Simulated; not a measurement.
# AlN: relaxing cell and atoms

Aim: for AlN, one run (relaxing cell and atoms).

The COD entry's cell or inner coordinates are ideal or old and differ from later refinements, so a difference from it is no clean test against experiment.

Computed with an electronic-structure code (DFT PBE, scalar-relativistic, plane waves, PAW, unless a step's input says otherwise).

**What was measured.**

From a printed reference work, monograph, for a bulk crystal of AlN: lattice constant a 3.11197 ± 0.00002 Å.

From “Self-assembly of well-separated AlN nanowires directly on sputtered metallic TiN films”, 2019, arxiv:1910.07391, for a bulk crystal of AlN: lattice constant c 4.9808 Å.

How close the calculation comes is told below.

## Step 1: Starting point

Symmetry: P6_3mc, No. 186, hexagonal system. The conventional cell has a = 3.113 Å, b = 3.113 Å, c = 4.981 Å, α = 90.00°, β = 90.00°, γ = 120.00°. Around Al (site symmetry 3m) lie 4 N at 1.89 Å. N (site symmetry 3m) has 4 Al at 1.89 Å in its first shell of neighbours.

Structure file:

```xyz
4
Lattice="3.1130 0.0000 0.0000 -1.5565 2.6959 0.0000 0.0000 0.0000 4.9810" Properties=species:S:1:pos:R:3 pbc="T T T"
Al    0.0000    1.7973    0.0000
Al    1.5565    0.8986    2.4905
N     0.0000    1.7973    1.8928
N     1.5565    0.8986    4.3833
```

The structure rests on an entry of the Crystallography Open Database; cell or positions may have been set otherwise for this series.

## Step 2: Relaxing cell and atoms: AlN, no spin

File input.yaml:

```yaml
crystal:
  lattice:
    - [3.113, 0.0, 0.0]
    - [-1.5565, 2.695937082, 0.0]
    - [0.0, 0.0, 4.981]
  atoms:
    - { symbol: Al, position: [0.3333333333, 0.6666666667, 0.0] }
    - { symbol: Al, position: [0.6666666667, 0.3333333333, 0.5] }
    - { symbol: "N", position: [0.3333333333, 0.6666666667, 0.38] }
    - { symbol: "N", position: [0.6666666667, 0.3333333333, 0.88] }
scf:
  occupations: { method: gaussian, width: 0.02 }
output:
  forces: true
  stress: true
  eigenvalues: true
  write_density: true
  write_potential: true
  elf: true
  volumetric_format: npy
kpoints:
  mp_grid: { grid: [18, 18, 10] }
hamiltonian:
  xc: pbe
relax:
  f_tol: 0.01
  adjacent_minimum: "off"
  cell: { stress_tol: 0.05 }
```

Started as:

```console
$ dft run input.yaml --threads 2 --pin off --max-ram 6144MiB --backend cpu --events-out ev --progress --plain --runs-dir out
```

Standard output:

```text
Warning: RAYON_NUM_THREADS=2 ignored (pool sized by the plan → 2); use --threads N
Engine: dft, x86_64-unknown-linux-gnu
Pseudopotentials: kind: paw
Pseudopotential: Al, paw, valence charge 3, recommended cutoff 420 eV (normal), Al.paw
Pseudopotential: N, paw, valence charge 5, recommended cutoff 420 eV (normal), N.paw
Functional definition: PBE
  parameter kappa = 0.804
  parameter beta = 0.06672455060314922
  exchange = pbe_x(kappa = kappa, mu = beta*pi^2/3)
  correlation = pbe_c(beta = beta)
Crystal: 4 atoms, lattice volume = 41.803 Å³
Basis set: ecut = 420 eV, 809 PW (Γ), exchange–correlation on 48×48×72 points (8 copies of the dense FFT grid, shifted against one another)
Bands: 12, of which v1, the nominal top of the filled ones, is band 8 counted from 1 (7 counted from 0)
Symmetry: 12 space group operations
Space group: P63mc (ITA 186), of the structure as read, at distance tolerance 3.5e-5 Å
k-points: 222 of 3240 (time reversal used)
Non-local potential: Al, projectors of the file, l = 0: 2, l = 1: 2, l = 2: 1
Non-local potential: N, projectors of the file, l = 0: 2, l = 1: 2, l = 2: 1
PAW form: soft (Blöchl's): semilocal exchange-correlation on the pseudo side does not see the compensation charge
PAW one-centre angular grid: Al, 110 points (default); XC on 64 Gauss nodes
PAW one-centre angular grid: N, 110 points (default); XC on 64 Gauss nodes
Initial density: superposition of atomic densities (neutral atoms: chi_scale 0, normalization atom), corrected by the library's trained network
Initial wavefunctions: pseudopotential atomic-orbital guess
Functional: x = pbe(κ = 0.804, μ = 0.2195149727645171), c = pbe(β = 0.06672455060314922)
SCF iter   1: F=—  HF=-1848.497648 eV  |F-HF|=—  |Δ(HF+E_count)|=         —  Δρ=8.36e-4  dr2=1.46e-4  ethr=1.77e-3  ⟨swp⟩=6.2  Hψ=18170  notcnv=0
preconditioner: auto → none  [insulator: Δε(μ)=4.209 eV  Ē_g=13.124 eV  σ=0.020 eV  W_gap=1.00  n_scr=2 (ndim 8)  ℏωp=23.0 eV  f_vac=0.000  D(μ)=0.00/eV (n_scr^D=0)  ε∞_Penn≈4.1]
SCF iter   2: F=—  HF=-1848.497953 eV  |F-HF|=—  |Δ(HF+E_count)|=   3.05e-4  Δρ=3.98e-4  dr2=2.00e-5  ethr=9.11e-7  ⟨swp⟩=2.3  Hψ=6411  notcnv=0
SCF iter   3: F=—  HF=-1848.497810 eV  |F-HF|=—  |Δ(HF+E_count)|=   1.43e-4  Δρ=7.55e-5  dr2=9.30e-7  ethr=1.25e-7  ⟨swp⟩=2.4  Hψ=4377  notcnv=0
iter 4 did not close the SCF: its close was put off for the readings that it lacked (scf_convergence_deferred on its scf_iter line)
SCF iter   4: F=-1848.497813 eV  HF=-1848.497813 eV  |F-HF|=1.14e-8  |Δ(HF+E_count)|=   2.88e-6  Δρ=8.73e-6  dr2=1.36e-8  ethr=5.82e-9  ⟨swp⟩=2.0  Hψ=4403  notcnv=0
iter 5 did not close the SCF: its close was put off for the readings that it lacked (scf_convergence_deferred on its scf_iter line)
SCF iter   5: F=-1848.497813 eV  HF=-1848.497813 eV  |F-HF|=4.59e-10  |Δ(HF+E_count)|=   1.34e-8  Δρ=1.98e-6  dr2=7.36e-10  ethr=8.47e-11  ⟨swp⟩=2.5  Hψ=4454  notcnv=0
SCF iter   6: F=-1848.497813 eV  HF=-1848.497813 eV  |F-HF|=7.96e-12  |Δ(HF+E_count)|=  2.08e-10  Δρ=2.40e-7  dr2=8.78e-12  ethr=4.60e-12  ⟨swp⟩=4.0  Hψ=12771  notcnv=0
SCF 1 converged in 6 iterations: F = -1848.497813 eV  dr2 = 8.78e-12
relax step   1: F+E_penalty+E_count = -1848.49781327 eV  Δ(F+E_penalty+E_count) = +0.000e0 eV  max|allowed force component| = 1.292e-1 eV/Å  Δτ_max = 0.0000 Å  P = +3.722 GPa  Ω = 41.803 Å³  (6 SCF iters, accepted)
Crystal: 4 atoms, lattice volume = 42.188 Å³
Basis set: ecut = 420 eV, 833 PW (Γ), exchange–correlation on 48×48×72 points (8 copies of the dense FFT grid, shifted against one another)
Initial density: handed on by an earlier stage of this run
Initial wavefunctions: those handed on with the density
iter 1 solved again at ethr=1.36e-5 eV; its pass at ethr=3.10e-3 eV (dr2=2.18e-3 eV) is discarded
SCF iter   1: F=—  HF=-1848.504689 eV  |F-HF|=—  |Δ(HF+E_count)|=         —  Δρ=2.15e-3  dr2=2.23e-3  ethr=1.36e-5  ⟨swp⟩=1.0  Hψ=16668  notcnv=0
preconditioner: auto → none  [insulator: Δε(μ)=4.115 eV  Ē_g=13.042 eV  σ=0.020 eV  W_gap=1.00  n_scr=2 (ndim 8)  ℏωp=22.9 eV  f_vac=0.000  D(μ)=0.00/eV (n_scr^D=0)  ε∞_Penn≈4.1]
SCF iter   2: F=—  HF=-1848.504041 eV  |F-HF|=—  |Δ(HF+E_count)|=   6.47e-4  Δρ=3.75e-4  dr2=6.74e-5  ethr=1.36e-5  ⟨swp⟩=2.3  Hψ=4720  notcnv=0
SCF iter   3: F=—  HF=-1848.503794 eV  |F-HF|=—  |Δ(HF+E_count)|=   2.48e-4  Δρ=1.40e-4  dr2=5.90e-6  ethr=4.22e-7  ⟨swp⟩=2.0  Hψ=4256  notcnv=0
iter 4 did not close the SCF: its close was put off for the readings that it lacked (scf_convergence_deferred on its scf_iter line)
SCF iter   4: F=-1848.503793 eV  HF=-1848.503793 eV  |F-HF|=1.10e-8  |Δ(HF+E_count)|=   5.62e-7  Δρ=8.43e-6  dr2=1.43e-8  ethr=3.69e-8  ⟨swp⟩=2.0  Hψ=4448  notcnv=0
iter 5 did not close the SCF: its close was put off for the readings that it lacked (scf_convergence_deferred on its scf_iter line)
SCF iter   5: F=-1848.503793 eV  HF=-1848.503793 eV  |F-HF|=6.98e-10  |Δ(HF+E_count)|=   1.34e-8  Δρ=1.54e-6  dr2=5.24e-10  ethr=8.91e-11  ⟨swp⟩=2.7  Hψ=4629  notcnv=0
SCF iter   6: F=-1848.503793 eV  HF=-1848.503793 eV  |F-HF|=6.59e-12  |Δ(HF+E_count)|=  8.28e-10  Δρ=1.78e-7  dr2=1.01e-11  ethr=3.28e-12  ⟨swp⟩=4.1  Hψ=12446  notcnv=0
SCF 2 converged in 6 iterations: F = -1848.503793 eV  dr2 = 1.01e-11
relax step   2: F+E_penalty+E_count = -1848.50379333 eV  Δ(F+E_penalty+E_count) = -5.980e-3 eV  max|allowed force component| = 9.142e-2 eV/Å  Δτ_max = 0.0007 Å  P = +1.792 GPa  Ω = 42.188 Å³  energy of the carried Pulay correction = -1.194e-3 eV  (6 SCF iters, dr2 threshold 4.00e-7 eV, accepted)
Crystal: 4 atoms, lattice volume = 42.560 Å³
iter 1 solved again at ethr=1.27e-5 eV; its pass at ethr=3.10e-3 eV (dr2=2.03e-3 eV) is discarded
SCF iter   1: F=—  HF=-1848.506124 eV  |F-HF|=—  |Δ(HF+E_count)|=         —  Δρ=2.07e-3  dr2=2.09e-3  ethr=1.27e-5  ⟨swp⟩=1.0  Hψ=16699  notcnv=0
preconditioner: auto → none  [insulator: Δε(μ)=4.030 eV  Ē_g=12.976 eV  σ=0.020 eV  W_gap=1.00  n_scr=2 (ndim 8)  ℏωp=22.8 eV  f_vac=0.000  D(μ)=0.00/eV (n_scr^D=0)  ε∞_Penn≈4.1]
SCF iter   2: F=—  HF=-1848.505515 eV  |F-HF|=—  |Δ(HF+E_count)|=   6.09e-4  Δρ=3.75e-4  dr2=6.61e-5  ethr=1.27e-5  ⟨swp⟩=2.3  Hψ=4656  notcnv=0
SCF iter   3: F=—  HF=-1848.505260 eV  |F-HF|=—  |Δ(HF+E_count)|=   2.55e-4  Δρ=1.36e-4  dr2=5.56e-6  ethr=4.13e-7  ⟨swp⟩=2.0  Hψ=4258  notcnv=0
iter 4 did not close the SCF: its close was put off for the readings that it lacked (scf_convergence_deferred on its scf_iter line)
SCF iter   4: F=-1848.505260 eV  HF=-1848.505260 eV  |F-HF|=1.15e-8  |Δ(HF+E_count)|=   4.70e-7  Δρ=9.86e-6  dr2=2.07e-8  ethr=3.48e-8  ⟨swp⟩=2.0  Hψ=4441  notcnv=0
iter 5 did not close the SCF: its close was put off for the readings that it lacked (scf_convergence_deferred on its scf_iter line)
SCF iter   5: F=-1848.505260 eV  HF=-1848.505260 eV  |F-HF|=1.37e-9  |Δ(HF+E_count)|=   1.45e-8  Δρ=2.19e-6  dr2=9.87e-10  ethr=1.30e-10  ⟨swp⟩=2.9  Hψ=4726  notcnv=0
SCF iter   6: F=-1848.505260 eV  HF=-1848.505260 eV  |F-HF|=1.09e-11  |Δ(HF+E_count)|=   1.60e-9  Δρ=1.86e-7  dr2=1.10e-11  ethr=6.17e-12  ⟨swp⟩=4.4  Hψ=12669  notcnv=0
SCF 3 converged in 6 iterations: F = -1848.505260 eV  dr2 = 1.10e-11
relax step   3: F+E_penalty+E_count = -1848.50525997 eV  Δ(F+E_penalty+E_count) = -1.467e-3 eV  max|allowed force component| = 3.160e-2 eV/Å  Δτ_max = 0.0017 Å  P = +0.003 GPa  Ω = 42.560 Å³  energy of the carried Pulay correction = -2.335e-3 eV  (6 SCF iters, dr2 threshold 4.00e-7 eV, accepted)
[... 12 lines left out ...]
relax step   4: F+E_penalty+E_count = -1848.50534813 eV  Δ(F+E_penalty+E_count) = -8.816e-5 eV  max|allowed force component| = 1.254e-3 eV/Å  Δτ_max = 0.0017 Å  P = -0.003 GPa  Ω = 42.558 Å³  energy of the carried Pulay correction = -2.328e-3 eV  (6 SCF iters, accepted)
[... 12 lines left out ...]
relax step   5: F+E_penalty+E_count = -1848.50535181 eV  Δ(F+E_penalty+E_count) = -3.685e-6 eV  max|allowed force component| = 1.806e-4 eV/Å  Δτ_max = 0.0002 Å  P = +0.001 GPa  Ω = 42.558 Å³  energy of the carried Pulay correction = -2.329e-3 eV  (6 SCF iters, accepted)
[... 11 lines left out ...]
relax step   6: F+E_penalty+E_count = -1848.50793571 eV  Δ(F+E_penalty+E_count) = -2.584e-3 eV  max|allowed force component| = 1.897e-4 eV/Å  Δτ_max = 0.0000 Å  P = +0.106 GPa  Ω = 42.558 Å³  stress off target by 1.11e-1 GPa  SCF on the basis re-selected at this cell (its energy is not comparable with the rows above)  (6 SCF iters)
[... 14 lines left out ...]
relax step   7: F+E_penalty+E_count = -1848.50787397 eV  Δ(F+E_penalty+E_count) = +6.174e-5 eV  max|allowed force component| = 1.034e-5 eV/Å  Δτ_max = 0.0000 Å  P = +0.003 GPa  Ω = 42.581 Å³  energy of the carried Pulay correction = -6.949e-5 eV  (6 SCF iters, accepted)
iter 1 solved again at ethr=6.98e-9 eV; its pass at ethr=3.10e-3 eV (dr2=1.12e-6 eV) is discarded
SCF iter   1: F=—  HF=-1848.508172 eV  |F-HF|=—  |Δ(HF+E_count)|=         —  Δρ=6.54e-6  dr2=4.55e-9  ethr=6.98e-9  ⟨swp⟩=3.1  Hψ=26026  notcnv=0
preconditioner: auto → none  [insulator: Δε(μ)=4.034 eV  Ē_g=12.985 eV  σ=0.020 eV  W_gap=1.00  n_scr=2 (ndim 8)  ℏωp=22.8 eV  f_vac=0.000  D(μ)=0.00/eV (n_scr^D=0)  ε∞_Penn≈4.1]
SCF iter   2: F=—  HF=-1848.507934 eV  |F-HF|=—  |Δ(HF+E_count)|=   2.38e-4  Δρ=3.16e-6  dr2=1.32e-9  ethr=2.84e-11  ⟨swp⟩=3.4  Hψ=5796  notcnv=0
SCF iter   3: F=—  HF=-1848.507934 eV  |F-HF|=—  |Δ(HF+E_count)|=  5.68e-10  Δρ=2.09e-6  dr2=5.02e-10  ethr=8.24e-12  ⟨swp⟩=1.0  Hψ=2664  notcnv=0
iter 4 did not close the SCF: its close was put off for the readings that it lacked (scf_convergence_deferred on its scf_iter line)
SCF iter   4: F=-1848.507934 eV  HF=-1848.507934 eV  |F-HF|=2.05e-12  |Δ(HF+E_count)|=  6.09e-10  Δρ=1.47e-7  dr2=3.62e-12  ethr=3.14e-12  ⟨swp⟩=2.6  Hψ=4441  notcnv=0
iter 5 did not close the SCF: its close was put off for the readings that it lacked (scf_convergence_deferred on its scf_iter line)
SCF iter   5: F=-1848.507934 eV  HF=-1848.507934 eV  |F-HF|=6.82e-13  |Δ(HF+E_count)|=  2.50e-12  Δρ=9.41e-8  dr2=1.18e-12  ethr=1.00e-12  ⟨swp⟩=1.0  Hψ=2664  notcnv=0
iter 6 did not close the SCF: its close was put off for the readings that it lacked (scf_convergence_deferred on its scf_iter line)
SCF iter   6: F=-1848.507934 eV  HF=-1848.507934 eV  |F-HF|=4.55e-13  |Δ(HF+E_count)|=    0.00e0  Δρ=6.61e-8  dr2=5.22e-13  ethr=1.00e-12  ⟨swp⟩=1.0  Hψ=2664  notcnv=0
iter 7 did not close the SCF: its close was put off for the readings that it lacked (scf_convergence_deferred on its scf_iter line)
SCF iter   7: F=-1848.507934 eV  HF=-1848.507934 eV  |F-HF|=2.27e-13  |Δ(HF+E_count)|=  9.09e-13  Δρ=2.65e-8  dr2=8.32e-14  ethr=1.00e-12  ⟨swp⟩=1.0  Hψ=2664  notcnv=0
SCF iter   8: F=-1848.507934 eV  HF=-1848.507934 eV  |F-HF|=2.27e-13  |Δ(HF+E_count)|=  2.27e-13  Δρ=1.13e-8  dr2=1.48e-14  ethr=1.00e-12  ⟨swp⟩=2.0  Hψ=7992  notcnv=0
SCF 8 converged in 8 iterations: F = -1848.507934 eV  dr2 = 1.48e-14
relax step   8: F+E_penalty+E_count = -1848.50793385 eV  Δ(F+E_penalty+E_count) = -5.988e-5 eV  max|allowed force component| = 4.535e-6 eV/Å  Δτ_max = 0.0000 Å  P = +0.004 GPa  Ω = 42.581 Å³  stress off target by 4.50e-3 GPa  SCF on the basis re-selected at this cell (its energy is not comparable with the rows above)  (8 SCF iters)
basis re-selected at this cell: Δ(F+E_penalty+E_count) = -5.988e-5 eV, ΔP = +0.001 GPa vs the last step (what re-selecting the basis moved, of the pressure what is left beyond the Pulay correction that the steps carried, after the strain that the cell walked since its last selection, with what the two solves' SCF thresholds leave and, on support functions, any second-order correction that the steps lacked; it is no measure of the basis error at this ecutwfc). This SCF's stress stands 4.50e-3 GPa from its target on what of the cell is left free (relax.cell.stress_tol is 5.00e-2 GPa) and its largest allowed force component is 4.53e-6 eV/Å (relax.f_tol is 1.00e-2 eV/Å): within both
SCF converged after 8 iterations
Free energy (F): -1848.507934 eV
Harris-Foulkes:  -1848.507934 eV  (|F-HF|=2.27e-13)
Internal energy: -1848.507934 eV  (E = F + TS)
E sigma→0 (E₀):  -1848.507934 eV
Fermi energy:    8.960144 eV
--- Per-component energies (eV) ---
  E_band       = 27.852599
  E_kinetic    = 317.319638
  E_local      = -451.608460  (includes V_loc(G=0)·N_el)
  E_nonlocal   = 110.504614
  E_hartree    = 156.641854
  E_xc         = -203.249733
  E_vxc        = -215.379588  (∫ρ·V_xc dr)
  E_paw        = -1190.066836  (= ΣΔE_a)
  E_vpaw       = -46.267507  (= ΣTr[D̂ρ^β])
  E_aug_tail   = 0.000195  (compensation charges beyond the density's cutoff)
  E_ewald      = -588.049206
  E_smearing   = -0.000000  (= −TS)
  E_closure    = 0.000000  (closes the sum)
  Σ components = -1848.507934   (vs F -1848.507934, Δ=0.00e0)
--- Forces (eV/Å), atoms counted from 1 ---
  atom   1  Al     0.00000000    -0.00000000    -0.00000142
  atom   2  Al     0.00000000     0.00000000    -0.00000142
  atom   3  N      0.00000000     0.00000000    -0.00001049
  atom   4  N     -0.00000000    -0.00000000    -0.00001049
  max |Σ_I F_I| component: 2.38e-5 eV/Å
--- Stress (GPa, compression-positive) ---
        0.003676       0.000000      -0.000000
        0.000000       0.003676      -0.000000
       -0.000000      -0.000000       0.004503
  P = ⅓ Tr σ = 0.0040 GPa (0.040 kbar)
--- Band table (eV; the first three rows and the last of 222) ---
  k-point 0: bands = ["-8.1120", "-6.0341", "1.0473", "6.1010", "6.1010", "6.7404", "6.7404", "6.9433", "10.9770", "13.4565", "17.3962", "17.9787"]
  k-point 1: bands = ["-8.0744", "-6.1086", "1.1800", "6.1156", "6.1156", "6.7082", "6.7241", "6.7241", "11.1759", "13.4823", "17.3289", "17.9639"]
  k-point 2: bands = ["-7.9633", "-6.3128", "1.5576", "6.1142", "6.1586", "6.1586", "6.6762", "6.6762", "11.6587", "13.5427", "17.1605", "17.9455"]
  k-point 221: bands = ["-5.6436", "-5.6436", "2.1736", "2.1736", "3.1645", "3.1645", "6.1571", "6.1571", "14.2969", "14.2969", "14.6571", "14.6571"]
--- Relaxed structure (6 steps of the walk, 6 accepted, 2 SCFs on fresh bases) ---
  F+E_penalty+E_count = -1848.50793385 eV   max|allowed force component| = 4.535e-6 eV/Å   (the final SCF, on the basis selected at the relaxed cell)
  cell:  # Å, volume = 42.5810 Å³
    - [3.1302321205633823, -6.377165666792596e-19, 2.3897069320643135e-33]
    - [-1.5651160602816911, 2.710860536149923, -1.9428824699240132e-33]
    - [3.823684622091329e-33, -1.3820546826836129e-33, 5.018013856255649]
  atoms:
    - { symbol: Al, position: [0.33333333333333326, 0.6666666666666665, -0.00077065819059224] }
    - { symbol: Al, position: [0.6666666666666665, 0.33333333333333326, 0.4992293418094077] }
    - { symbol: N, position: [0.33333333333333326, 0.6666666666666665, 0.38077065819059225] }
    - { symbol: N, position: [0.6666666666666665, 0.33333333333333326, 0.8807706581905923] }
```

Run time: 57 s. Hardware: 2 threads of Intel Xeon Platinum 8259CL at 2.50GHz (Skylake/Cascade Lake), shared host; peak memory 0.52 GiB.

Step by step:

| step | E - E(step 1) (eV/cell) | largest force component (eV/Å) | pressure (GPa) | volume (Å³) |
| --- | --- | --- | --- | --- |
| 1 | 0.0000 | 0.1292 | 3.72 | 41.80 |
| 2 | -0.0060 | 0.0914 | 1.79 | 42.19 |
| 3 | -0.0074 | 0.0316 | 0.00 | 42.56 |
| 4 | -0.0075 | 0.0013 | 0.00 | 42.56 |
| 5 | -0.0075 | 0.0002 | 0.00 | 42.56 |
| 6 | -0.0101 | 0.0002 | 0.11 | 42.56 |
| 7 | -0.0101 | 0.0000 | 0.00 | 42.58 |
| 8 | -0.0101 | 0.0000 | 0.00 | 42.58 |

Step 1 is the start. Steps 6, 8 each repeat the geometry before them on a plane-wave basis chosen anew, so the energy can jump there without any move.

|  | before | after | change |
| --- | --- | --- | --- |
| a (Å) | 3.113 | 3.130 | +0.6 % |
| b (Å) | 3.113 | 3.130 | +0.6 % |
| c (Å) | 4.981 | 5.018 | +0.7 % |
| volume (Å³/atom) | 10.45 | 10.65 | +1.9 % |
| shortest distance (Å) | 1.893 | 1.902 | +0.5 % |
| space group (0.01 Å) | P6_3mc | P6_3mc | same |

The run keeps the 12 symmetry operations of the start, so it could not have lowered the symmetry.

Density in a lattice plane of the grid's cell (edges 3.13 and 5.02 Å, at 0.333 of the third edge), which holds Al and N.

Ten even steps from ' ' (0.06 e/Å³) to '@' (3.59 e/Å³):
```
          ..::==**%%##++--..
          ..::++%%@@@@##==::
          ..::++%%@@@@##==..
            ..--**####++::..
            ....--==--::..  
              ..........    
                            
                            
                            
                            
  ........                  
  ........                  
  ........                  
                            
                            
                            
                            
                            
              ..........    
            ..::--==--::....
```
Columns run along the first of these edges and rows up along the second, over one cell in 14 and 20 even steps from the bottom left corner. Atoms in the plane (fractional): Al at (0.67, 0.50), N at (0.67, 0.88).

ELF in the same plane.

Values, 12 rows by 8 columns:
```
0.73 0.22 0.37 0.81 0.81 0.28 0.49 0.84
0.63 0.18 0.29 0.73 0.78 0.37 0.54 0.81
0.40 0.10 0.15 0.55 0.80 0.86 0.85 0.75
0.17 0.08 0.09 0.25 0.61 0.80 0.77 0.48
0.24 0.31 0.30 0.21 0.07 0.04 0.04 0.10
0.65 0.66 0.66 0.56 0.05 0.05 0.04 0.17
0.73 0.73 0.73 0.69 0.23 0.02 0.01 0.43
0.63 0.67 0.66 0.58 0.31 0.08 0.11 0.42
0.40 0.53 0.51 0.33 0.16 0.08 0.09 0.19
0.17 0.28 0.25 0.15 0.11 0.12 0.11 0.11
0.24 0.11 0.14 0.31 0.50 0.56 0.55 0.45
0.65 0.16 0.28 0.74 0.82 0.78 0.80 0.81
```
Columns run along the first of these edges and rows up along the second, over one cell in 8 and 12 even steps from the bottom left corner. Atoms in the plane (fractional): Al at (0.67, 0.50), N at (0.67, 0.88).

Both are smooth fields of the valence electrons: close to the nuclei they are not physical.

Maxima of ELF outside the ion cores: 0.89 on the N–Al line, 0.8 Å from N.

## Step 3: The runs side by side

| step | volume (Å³/atom) | pressure (GPa) | energy (eV) | gap on the mesh (eV) | time |
| --- | --- | --- | --- | --- | --- |
| 2 | 10.65 | 0.0 | -1848.508 | 4.03 | 57 s |

| quantity | value |
| --- | --- |
| relaxed cell, step 2 | a = 3.130 Å, b = 3.130 Å, c = 5.018 Å, α = 90.00°, β = 90.00°, γ = 120.00° |

**Reading.** Measured lattice constant a of AlN: 3.11197 Å (a printed reference work, monograph). This calculation gives 3.130 Å (+0.6 %). A measured lattice constant c of AlN is 4.9808 Å (quoted in “Self-assembly of well-separated AlN nanowires directly on sputtered metallic TiN films”, 2019, arxiv:1910.07391); the calculated 5.018 Å misses it by +0.7 %. That is the cell relaxed with PBE, without thermal expansion or zero-point motion.

The gaps are Kohn-Sham values of a semilocal functional, not quasiparticle or optical gaps. Such gaps usually fall short of the measured ones.
